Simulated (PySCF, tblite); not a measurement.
# C₂H₂O: changes of charge

Aim: compute the changes of charge of C₂H₂O (`C=C=O`).

Computed with tblite 0.8.0 and PySCF 2.14.0 and routines of our own; the level stands in each step. Atoms count from 0.

**The experiment to reproduce.**

Microwave spectroscopy of gaseous ketene gives, as compiled rm(ρ) parameters, C=C = 1.3140 ± 0.0062 Å, C=O = 1.1600 ± 0.0058 Å, C–H = 1.0740 ± 0.0019 Å and an H–C–H angle of 121.58 ± 0.29° [1]. The corresponding substitution (rs) values are C–H = 1.0825 ± 0.0015 Å and H–C–H = 122.56 ± 0.01° [1]. The two sets differ by 0.0085 Å and 0.98°, more than their quoted uncertainties, because the two conventions treat zero-point vibration differently. The compiled gas-phase dipole moment is 1.42 D [2], also given as 1.422 D [3].

In an argon matrix at 4 K, infrared spectra of the products of 2-cyclopentenone pyrolysis at 1300 K show the ν₂ band, the antisymmetric C=C=O stretch, at 2142 cm⁻¹, close to the band of carbon monoxide, and a weaker ketene band at 1380 cm⁻¹ [7]; the position of the latter suits the CH₂ scissoring mode. For CH₂C¹⁸O, formed in a co-deposited C₂H₂ + ¹⁸O₂ + H ice at 10 K, reflection–absorption infrared spectroscopy places ν₂ at 2106 cm⁻¹ [6]. The difference of 36 cm⁻¹ combines the isotopic redshift with the change of surroundings, so it is not a pure isotope shift. These are anharmonic fundamentals; a harmonic calculation should place ν₂ higher by a few tens of cm⁻¹.

The compiled enthalpy of combustion of the gas to CO₂ and liquid water is −1025.4 kJ/mol [4], with the same figure given for 298.15 K [5]. Combined with the standard formation enthalpies of the products, it implies a formation enthalpy of roughly −47 kJ/mol for gaseous ketene. The compiled formation enthalpies are more negative: −14.6 kcal/mol at 298.15 K [8], equivalent to the −61.1 kJ/mol given at 298 K [9], and −57.99 kJ/mol at 0 K [9]. These are old values, too negative by roughly 13 kJ/mol against modern evaluations, and are unsuitable as benchmarks.

Sources

[1] a printed reference work, on structures of free polyatomic molecules
[2] a printed reference work, on gas-phase electric dipole moments of small molecules
[3] a printed reference work, on electric dipole moments of small molecules
[4] a printed reference work, on combustion and vaporisation enthalpies of simple compounds
[5] a printed reference work, on standard thermochemical data of inorganic and organic substances
[6] "Formation of complex molecules in translucent clouds: Acetaldehyde, vinyl alcohol, ketene, and ethanol via nonenergetic processing of C2H2 ice" (2020, arXiv:2002.06971)
[7] "Thermal Decomposition of 2-Cyclopentenone" (2024, doi:10.1021/acs.jpca.4c05532)
[8] a printed reference work, on thermochemical properties of small carbon compounds
[9] a printed reference work, on gas-phase heats of formation of small molecules

The values used for the comparison:

“Study of the Synchrotron Photoionization Oxidation of Alpha-Angelica Lactone (AAL) Initiated by O(3P) at 298, 550, and 700 K”, 2021, pmc:8271512 reports, for the gas of C2H2O: ionisation energy 9.56 ± 0.05 eV (adiabatic).

The runs below are set against these values where they give the same quantity.

## (1) The starting structure

5 atoms, charge 0, multiplicity 1; geometry from: start built from the parent or by distance geometry.

## (2) Optimising the geometry with GFN2-xTB

What the job is given:

```
{"job": {"kind": "relax", "xc": "GFN2-xTB", "basis": "xTB"}, "charge": 0, "multiplicity": 1}
C     -0.541000     0.009700    -0.063100
C      0.746800    -0.016300     0.055900
O      2.010300    -0.066500     0.210000
H     -1.060800     0.995800    -0.143500
H     -1.138000    -0.917100    -0.093700
```

Launch:

```bash
$ OMP_NUM_THREADS=1 python redox_run.py task.json out
```

The driver reads the jobs from task.json and runs them one after another.

What it wrote:

```text
step      E/eV     max force
  0    -253.01038    7.852
  1    -252.57861   19.557
  2    -253.46545    3.468
  3    -253.53964    1.389
  4    -253.55915    0.566
  5    -253.56026    0.113
  6    -253.56050    0.056
  7    -253.56059    0.056
  8    -253.56074    0.042
  9    -253.56077    0.015
 10    -253.56077    0.011
 11    -253.56078    0.011
 12    -253.56078    0.007
```

Relaxation path: (the energy doesn't fall at every step)

```
step  energy from step 0 (eV)  largest force (eV/Å)
   0                   0.0000                7.8523
   1                   0.4318               19.5574
   2                  -0.4551                3.4677
   3                  -0.5293                1.3890
   4                  -0.5488                0.5662
   5                  -0.5499                0.1131
   6                  -0.5501                0.0555
   7                  -0.5502                0.0557
   8                  -0.5504                0.0418
   9                  -0.5504                0.0150
  10                  -0.5504                0.0110
  11                  -0.5504                0.0107
  12                  -0.5504                0.0067
```

Close pairs (by a distance rule), those that changed most:

```
 bond  before (Å)  after (Å)  change (Å)
C1–O2       1.274      1.162      -0.112
C0–H3       1.118      1.072      -0.046
C0–H4       1.103      1.072      -0.031
C0–C1       1.294      1.289      -0.005
```

The end geometry stands in the next job.

## (3) Vibrational analysis with GFN2-xTB

What the job is given:

```
{"job": {"kind": "ir", "xc": "GFN2-xTB", "basis": "xTB"}, "charge": 0, "multiplicity": 1}
C     -0.519567     0.017795    -0.061478
C      0.761567    -0.024710     0.071897
O      1.916701    -0.061514     0.191297
H     -1.036252     0.953539    -0.142164
H     -1.105205    -0.879405    -0.093921
```

What it wrote:

```text
mode    cm-1     km/mol
  1     384.2      0.88
  2     437.7     63.19
  3     676.3     65.04
  4     888.6     29.29
  5    1198.5     28.21
  6    1376.1      6.17
  7    2308.1    951.72
  8    3140.1      9.37
  9    3161.6      0.93
ZPE 81.174  H(298)-E 93.200  G(298)-E 20.785 kJ/mol  S 242.88 J/(mol K)
```

The strongest bands and the atoms that carry them (share of the mass-weighted mode):

```
cm⁻¹  km/mol                               atoms
 438    63.2           C1 66 %, C0 19 %, O2 13 %
 676    65.0           H4 40 %, H3 40 %, C0 12 %
 889    29.3  C1 26 %, H4 25 %, H3 25 %, C0 22 %
1198    28.2  H3 30 %, H4 30 %, O2 24 %, C0 14 %
1376     6.2  C0 43 %, H3 19 %, H4 19 %, O2 18 %
2308   951.7                    C1 70 %, O2 19 %
3140     9.4                    H3 48 %, H4 47 %
3162     0.9                    H4 46 %, H3 44 %
```

## (4) Relaxing the molecule at PBE0-D3(BJ)/ma-def2-SVP

What the job is given:

```
{"job": {"xc": "PBE0", "basis": "ma-def2-SVP", "d3": "d3bj", "grid": 1, "kind": "geom"}, "charge": 0, "multiplicity": 1}
C     -0.519567     0.017795    -0.061478
C      0.761567    -0.024710     0.071897
O      1.916701    -0.061514     0.191297
H     -1.036252     0.953539    -0.142164
H     -1.105205    -0.879405    -0.093921
```

What it wrote:

```text
step   0  E = -152.31810071  max force = 0.033765
step   1  E = -152.31956071  max force = 0.002879
step   2  E = -152.31956562  max force = 0.000084
optimisation converged
```

Run time: 2.5 s. Hardware: 1 thread of Arm Neoverse V1, shared host.

Along the way:

```
step  energy from step 0 (eV)  largest force component (eV/Å)
   0                   0.0000                          1.7363
   1                  -0.0397                          0.1480
   2                  -0.0399                          0.0043
```

Close pairs (by a distance rule), those that changed most:

```
 bond  before (Å)  after (Å)  change (Å)
C0–C1       1.289      1.315      +0.027
C0–H4       1.072      1.090      +0.018
C0–H3       1.072      1.090      +0.018
C1–O2       1.162      1.161      -0.001
```

The next job starts from the end point, and lists it.

```
                         at the end point                 value
  point group (found at 0.08 Å tolerance)                   C2v
rotational constants (GHz, main isotopes)  278.6, 10.273, 9.907
                        dipole moment (D)                  1.56
```

## (5) Harmonic vibrations (C₂H₂O): PBE0-D3(BJ)/ma-def2-SVP

What the job is given:

```
{"job": {"xc": "PBE0", "basis": "ma-def2-SVP", "d3": "d3bj", "grid": 2, "kind": "hessian"}, "charge": 0, "multiplicity": 1}
C     -0.537083     0.020238    -0.063634
C      0.770384    -0.026838     0.071575
O      1.924028    -0.068810     0.190550
H     -1.034828     0.986868    -0.143187
H     -1.107320    -0.908430    -0.093457
```

What it wrote:

```text
coarse grid: 4504 points
cycle   1  E = -152.2194067453  dE =  4.301e-01  |g| = 5.918e-01  |ddm| = 2.741e+00
cycle   2  E = -152.0188067857  dE =  2.006e-01  |g| = 1.200e+00  |ddm| = 1.201e+00
cycle   3  E = -152.2834918217  dE = -2.647e-01  |g| = 1.695e-01  |ddm| = 8.082e-01
cycle   4  E = -152.2903953668  dE = -6.904e-03  |g| = 4.212e-02  |ddm| = 1.757e-01
cycle   5  E = -152.2908283613  dE = -4.330e-04  |g| = 1.067e-02  |ddm| = 4.700e-02
cycle   6  E = -152.2908601003  dE = -3.174e-05  |g| = 1.448e-03  |ddm| = 1.257e-02
cycle   7  E = -152.2908605790  dE = -4.788e-07  |g| = 2.168e-04  |ddm| = 1.525e-03
final grid: 44368 points
cycle   8  E = -152.3195601167  dE =  5.834e-06  |g| = 1.019e-02  |ddm| = 2.474e-02
cycle   9  E = -152.3194821104  dE =  7.801e-05  |g| = 2.224e-02  |ddm| = 2.065e-02
cycle  10  E = -152.3195804419  dE = -9.833e-05  |g| = 7.409e-04  |ddm| = 1.463e-02
cycle  11  E = -152.3195805992  dE = -1.573e-07  |g| = 1.389e-04  |ddm| = 9.201e-04
cycle  12  E = -152.3195806025  dE = -3.219e-09  |g| = 6.275e-05  |ddm| = 1.698e-04
cycle  13  E = -152.3195806035  dE = -1.058e-09  |g| = 1.194e-05  |ddm| = 6.962e-05
cycle  14  E = -152.3195806035  dE = -3.971e-11  |g| = 8.871e-07  |ddm| = 1.315e-05
converged SCF energy = -152.3195806035

mode    cm-1
  1     428.8
  2     553.9
  3     593.4
  4     958.8
  5    1173.3
  6    1394.4
  7    2279.5
  8    3206.2
  9    3318.5
ZPE 83.181  H(298)-E 94.942  G(298)-E 22.856 kJ/mol  S 241.78 J/(mol K)
```

It took 14 s on 1 thread of Arm Neoverse V1, shared host; peak memory 0.79 GiB.

Zero-point energy 83.18 kJ/mol (xTB gave 81.17).

## (6) Single point (C₂H₂O): wB97X-D3(BJ)/ma-def2-TZVP

Geometry: PBE0-D3(BJ)/ma-def2-SVP.

What the job is given:

```
{"job": {"kind": "sp", "xc": "wB97X", "basis": "ma-def2-TZVP", "d3": "d3bj", "grid": 2}, "charge": 0, "multiplicity": 1}
C     -0.537083     0.020238    -0.063634
C      0.770384    -0.026838     0.071575
O      1.924028    -0.068810     0.190550
H     -1.034828     0.986868    -0.143187
H     -1.107320    -0.908430    -0.093457
```

What it wrote:

```text
coarse grid: 4504 points
cycle   1  E = -152.6222518202  dE =  4.814e-01  |g| = 6.540e-01  |ddm| = 1.758e+00
cycle   2  E = -152.5549243910  dE =  6.733e-02  |g| = 9.573e-01  |ddm| = 7.795e-01
cycle   3  E = -152.7077568406  dE = -1.528e-01  |g| = 7.264e-02  |ddm| = 4.464e-01
cycle   4  E = -152.7087638506  dE = -1.007e-03  |g| = 3.117e-02  |ddm| = 5.881e-02
cycle   5  E = -152.7090222277  dE = -2.584e-04  |g| = 6.258e-03  |ddm| = 2.768e-02
cycle   6  E = -152.7090400390  dE = -1.781e-05  |g| = 1.588e-03  |ddm| = 8.020e-03
cycle   7  E = -152.7090424231  dE = -2.384e-06  |g| = 6.050e-04  |ddm| = 3.667e-03
final grid: 44368 points
cycle   8  E = -152.7064778490  dE = -1.578e-05  |g| = 4.764e-03  |ddm| = 4.298e-02
cycle   9  E = -152.7064741539  dE =  3.695e-06  |g| = 6.688e-03  |ddm| = 4.695e-03
cycle  10  E = -152.7064815749  dE = -7.421e-06  |g| = 1.513e-04  |ddm| = 3.011e-03
cycle  11  E = -152.7064815830  dE = -8.055e-09  |g| = 4.150e-05  |ddm| = 2.175e-04
converged SCF energy = -152.7064815830
```

Wall time 1.4 s (1 thread of Arm Neoverse V1, shared host).

## (7) Single point (C2H2O+ (doublet)): wB97X-D3(BJ)/ma-def2-TZVP

Geometry: PBE0-D3(BJ)/ma-def2-SVP, that of another charge or spin state.

What the job is given:

```
{"job": {"kind": "sp", "xc": "wB97X", "basis": "ma-def2-TZVP", "d3": "d3bj", "grid": 2}, "charge": 1, "multiplicity": 2}
C     -0.537083     0.020238    -0.063634
C      0.770384    -0.026838     0.071575
O      1.924028    -0.068810     0.190550
H     -1.034828     0.986868    -0.143187
H     -1.107320    -0.908430    -0.093457
```

What it wrote:

```text
final grid: 44368 points
cycle   1  E = -152.3378799104  dE = -3.520e-02  |g| = 1.376e-01  |ddm| = 2.627e-01
cycle   2  E = -152.3437367544  dE = -5.857e-03  |g| = 6.963e-02  |ddm| = 1.269e-01
cycle   3  E = -152.3457802788  dE = -2.044e-03  |g| = 2.764e-02  |ddm| = 4.917e-02
cycle   4  E = -152.3460583708  dE = -2.781e-04  |g| = 7.714e-03  |ddm| = 1.403e-02
cycle   5  E = -152.3461185321  dE = -6.016e-05  |g| = 3.509e-03  |ddm| = 8.926e-03
cycle   6  E = -152.3461372189  dE = -1.869e-05  |g| = 1.166e-03  |ddm| = 5.044e-03
cycle   7  E = -152.3461410426  dE = -3.824e-06  |g| = 4.269e-04  |ddm| = 2.808e-03
cycle   8  E = -152.3461417736  dE = -7.310e-07  |g| = 1.680e-04  |ddm| = 1.149e-03
cycle   9  E = -152.3461418878  dE = -1.141e-07  |g| = 4.805e-05  |ddm| = 5.637e-04
cycle  10  E = -152.3461418940  dE = -6.234e-09  |g| = 1.164e-05  |ddm| = 1.402e-04
converged SCF energy = -152.3461418940
```

Wall time 3 s (1 thread of Arm Neoverse V1, shared host).

## (8) Geometry optimisation with GFN2-xTB

This step treats C2H2O+ (doublet), labelled `[CH2]C#[O+]` (the label fixes atoms and charge, not where charge and spin sit).

What the job is given:

```
{"job": {"kind": "relax", "xc": "GFN2-xTB", "basis": "xTB"}, "charge": 1, "multiplicity": 2}
C     -0.520800     0.014100    -0.068900
C      0.759700    -0.018200     0.048600
O      1.941500    -0.076400     0.193700
H     -1.037300     1.001500    -0.163800
H     -1.110500    -0.912300    -0.082100
```

What it wrote:

```text
step      E/eV     max force
  0    -238.26415    8.849
  1    -236.70987   31.252
  2    -238.51659    3.378
  3    -238.56886    1.684
  4    -238.58172    0.240
  5    -238.58281    0.148
  6    -238.58498    0.106
  7    -238.58544    0.098
  8    -238.58597    0.037
  9    -238.58602    0.021
 10    -238.58604    0.014
 11    -238.58605    0.011
 12    -238.58606    0.006
```

Step by step: (the energy doesn't fall at every step)

```
step  energy from step 0 (eV)  largest force (eV/Å)
   0                   0.0000                8.8488
   1                   1.5543               31.2516
   2                  -0.2524                3.3777
   3                  -0.3047                1.6842
   4                  -0.3176                0.2396
   5                  -0.3187                0.1477
   6                  -0.3208                0.1062
   7                  -0.3213                0.0982
   8                  -0.3218                0.0367
   9                  -0.3219                0.0205
  10                  -0.3219                0.0138
  11                  -0.3219                0.0115
  12                  -0.3219                0.0064
```

Distances of close pairs at the start and the end, largest changes first:

```
 bond  before (Å)  after (Å)  change (Å)
C1–O2       1.192      1.123      -0.069
C0–C1       1.286      1.343      +0.057
C0–H3       1.118      1.091      -0.027
C0–H4       1.098      1.092      -0.007
```

The next job starts from the end point, and lists it.

## (9) Vibrational analysis with GFN2-xTB

What the job is given:

```
{"job": {"kind": "ir", "xc": "GFN2-xTB", "basis": "xTB"}, "charge": 1, "multiplicity": 2}
C     -0.524024     0.022267    -0.069512
C      0.811175    -0.027589     0.067625
O      1.927087    -0.071187     0.183265
H     -1.053488     0.971766    -0.166406
H     -1.128325    -0.886523    -0.087496
```

What it wrote:

```text
mode    cm-1     km/mol
  1     408.3      1.81
  2     454.8      0.23
  3     775.9     99.52
  4     849.2     31.54
  5    1114.3     66.63
  6    1249.2     98.87
  7    2279.7    465.89
  8    2950.2    201.28
  9    2954.6    209.93
ZPE 77.974  H(298)-E 89.858  G(298)-E 15.895 kJ/mol  S 248.08 J/(mol K)
```

Which atoms move in the most intense modes:

```
cm⁻¹  km/mol                               atoms
 408     1.8  C1 45 %, H4 19 %, H3 19 %, O2 17 %
 776    99.5           H3 35 %, H4 35 %, C0 26 %
 849    31.5  C1 26 %, H3 25 %, H4 25 %, C0 21 %
1114    66.6  H4 34 %, H3 34 %, O2 17 %, C0 12 %
1249    98.9  C0 52 %, H4 16 %, H3 16 %, O2 14 %
2280   465.9                    C1 66 %, O2 31 %
2950   201.3                    H4 55 %, H3 41 %
2955   209.9           H3 52 %, H4 38 %, C0 10 %
```

## (10) Optimising the geometry at PBE0-D3(BJ)/ma-def2-SVP

This step treats C2H2O+ (doublet), labelled `[CH2]C#[O+]` (the label fixes atoms and charge, not where charge and spin sit).

What the job is given:

```
{"job": {"xc": "PBE0", "basis": "ma-def2-SVP", "d3": "d3bj", "grid": 1, "kind": "geom"}, "charge": 1, "multiplicity": 2}
C     -0.524024     0.022267    -0.069512
C      0.811175    -0.027589     0.067625
O      1.927087    -0.071187     0.183265
H     -1.053488     0.971766    -0.166406
H     -1.128325    -0.886523    -0.087496
```

What it wrote:

```text
step   0  E = -151.96415237  max force = 0.034574
step   1  E = -151.96590068  max force = 0.001813
step   2  E = -151.96593285  max force = 0.000166
step   3  E = -151.96593295  max force = 0.000056
optimisation converged
```

Wall time 4.4 s (1 thread of Arm Neoverse V1, shared host).

Relaxation path:

```
step  energy from step 0 (eV)  largest force component (eV/Å)
   0                   0.0000                          1.7779
   1                  -0.0476                          0.0932
   2                  -0.0484                          0.0085
   3                  -0.0485                          0.0029
```

Distances of close pairs at the start and the end, largest changes first:

```
 bond  before (Å)  after (Å)  change (Å)
C0–C1       1.343      1.382      +0.039
C0–H3       1.091      1.100      +0.009
C0–H4       1.092      1.100      +0.009
C1–O2       1.123      1.124      +0.001
```

The final coordinates are the input of the step that follows.

```
                         at the end point                 value
  point group (found at 0.08 Å tolerance)                   C2v
rotational constants (GHz, main isotopes)  269.6, 10.035, 9.675
                                     ⟨S²⟩                 0.758
```

## (11) Harmonic vibrations (C₂H₂O+ (doublet), [CH2]C#[O+]): PBE0-D3(BJ)/ma-def2-SVP

What the job is given:

```
{"job": {"xc": "PBE0", "basis": "ma-def2-SVP", "d3": "d3bj", "grid": 2, "kind": "hessian"}, "charge": 1, "multiplicity": 2}
C     -0.554812     0.026532    -0.072304
C      0.819038    -0.031305     0.068150
O      1.936356    -0.079022     0.182340
H     -1.036945     1.011071    -0.166244
H     -1.125664    -0.913927    -0.085555
```

What it wrote:

```text
coarse grid: 4504 points
cycle   1  E = -151.8370606251  dE =  7.924e-01  |g| = 4.500e-01  |ddm| = 1.876e+00
cycle   2  E = -151.3870578206  dE =  4.500e-01  |g| = 1.175e+00  |ddm| = 1.066e+00
cycle   3  E = -151.9345811901  dE = -5.475e-01  |g| = 6.620e-02  |ddm| = 7.330e-01
cycle   4  E = -151.9366225812  dE = -2.041e-03  |g| = 2.710e-02  |ddm| = 9.387e-02
cycle   5  E = -151.9370060966  dE = -3.835e-04  |g| = 8.328e-03  |ddm| = 3.248e-02
cycle   6  E = -151.9370573670  dE = -5.127e-05  |g| = 3.588e-03  |ddm| = 1.099e-02
cycle   7  E = -151.9370764454  dE = -1.908e-05  |g| = 1.105e-03  |ddm| = 7.109e-03
cycle   8  E = -151.9370796446  dE = -3.199e-06  |g| = 3.929e-04  |ddm| = 3.278e-03
final grid: 44368 points
cycle   9  E = -151.9659202043  dE =  6.975e-06  |g| = 7.682e-03  |ddm| = 1.590e-02
cycle  10  E = -151.9658160966  dE =  1.041e-04  |g| = 1.822e-02  |ddm| = 1.545e-02
cycle  11  E = -151.9659435058  dE = -1.274e-04  |g| = 3.957e-04  |ddm| = 1.093e-02
cycle  12  E = -151.9659436196  dE = -1.138e-07  |g| = 1.617e-04  |ddm| = 5.198e-04
cycle  13  E = -151.9659436734  dE = -5.375e-08  |g| = 1.061e-04  |ddm| = 3.740e-04
cycle  14  E = -151.9659436919  dE = -1.853e-08  |g| = 3.611e-05  |ddm| = 2.435e-04
cycle  15  E = -151.9659436943  dE = -2.460e-09  |g| = 1.040e-05  |ddm| = 1.140e-04
cycle  16  E = -151.9659436944  dE = -7.901e-11  |g| = 2.062e-06  |ddm| = 1.403e-05
converged SCF energy = -151.9659436944

mode    cm-1
  1     402.5
  2     460.5
  3     743.0
  4     981.5
  5    1074.6
  6    1344.2
  7    2353.3
  8    3119.1
  9    3253.4
ZPE 82.136  H(298)-E 93.982  G(298)-E 19.910 kJ/mol  S 248.44 J/(mol K)
```

Wall time 27 s (1 thread of Arm Neoverse V1, shared host); peak memory 0.86 GiB.

Zero-point energy 82.14 kJ/mol (xTB gave 77.97).

## (12) Single point (C2H2O): wB97X-D3(BJ)/ma-def2-TZVP

Geometry: PBE0-D3(BJ)/ma-def2-SVP, that of another charge or spin state.

What the job is given:

```
{"job": {"kind": "sp", "xc": "wB97X", "basis": "ma-def2-TZVP", "d3": "d3bj", "grid": 2}, "charge": 0, "multiplicity": 1}
C     -0.554812     0.026532    -0.072304
C      0.819038    -0.031305     0.068150
O      1.936356    -0.079022     0.182340
H     -1.036945     1.011071    -0.166244
H     -1.125664    -0.913927    -0.085555
```

What it wrote:

```text
coarse grid: 4504 points
cycle   1  E = -152.6191448321  dE =  4.530e-01  |g| = 6.408e-01  |ddm| = 1.744e+00
cycle   2  E = -152.5682323116  dE =  5.091e-02  |g| = 8.972e-01  |ddm| = 7.240e-01
cycle   3  E = -152.7002097854  dE = -1.320e-01  |g| = 6.902e-02  |ddm| = 3.991e-01
cycle   4  E = -152.7011164009  dE = -9.066e-04  |g| = 3.081e-02  |ddm| = 5.531e-02
cycle   5  E = -152.7013705711  dE = -2.542e-04  |g| = 5.325e-03  |ddm| = 2.598e-02
cycle   6  E = -152.7013837621  dE = -1.319e-05  |g| = 1.309e-03  |ddm| = 6.882e-03
cycle   7  E = -152.7013855173  dE = -1.755e-06  |g| = 4.079e-04  |ddm| = 3.099e-03
final grid: 44368 points
cycle   8  E = -152.6991256083  dE = -1.634e-05  |g| = 4.944e-03  |ddm| = 3.634e-02
cycle   9  E = -152.6991221115  dE =  3.497e-06  |g| = 6.774e-03  |ddm| = 4.840e-03
cycle  10  E = -152.6991296334  dE = -7.522e-06  |g| = 1.453e-04  |ddm| = 2.968e-03
cycle  11  E = -152.6991296427  dE = -9.270e-09  |g| = 4.802e-05  |ddm| = 2.205e-04
converged SCF energy = -152.6991296427
```

Wall time 1.4 s (1 thread of Arm Neoverse V1, shared host).

(Part 1 of 3 ends here.)
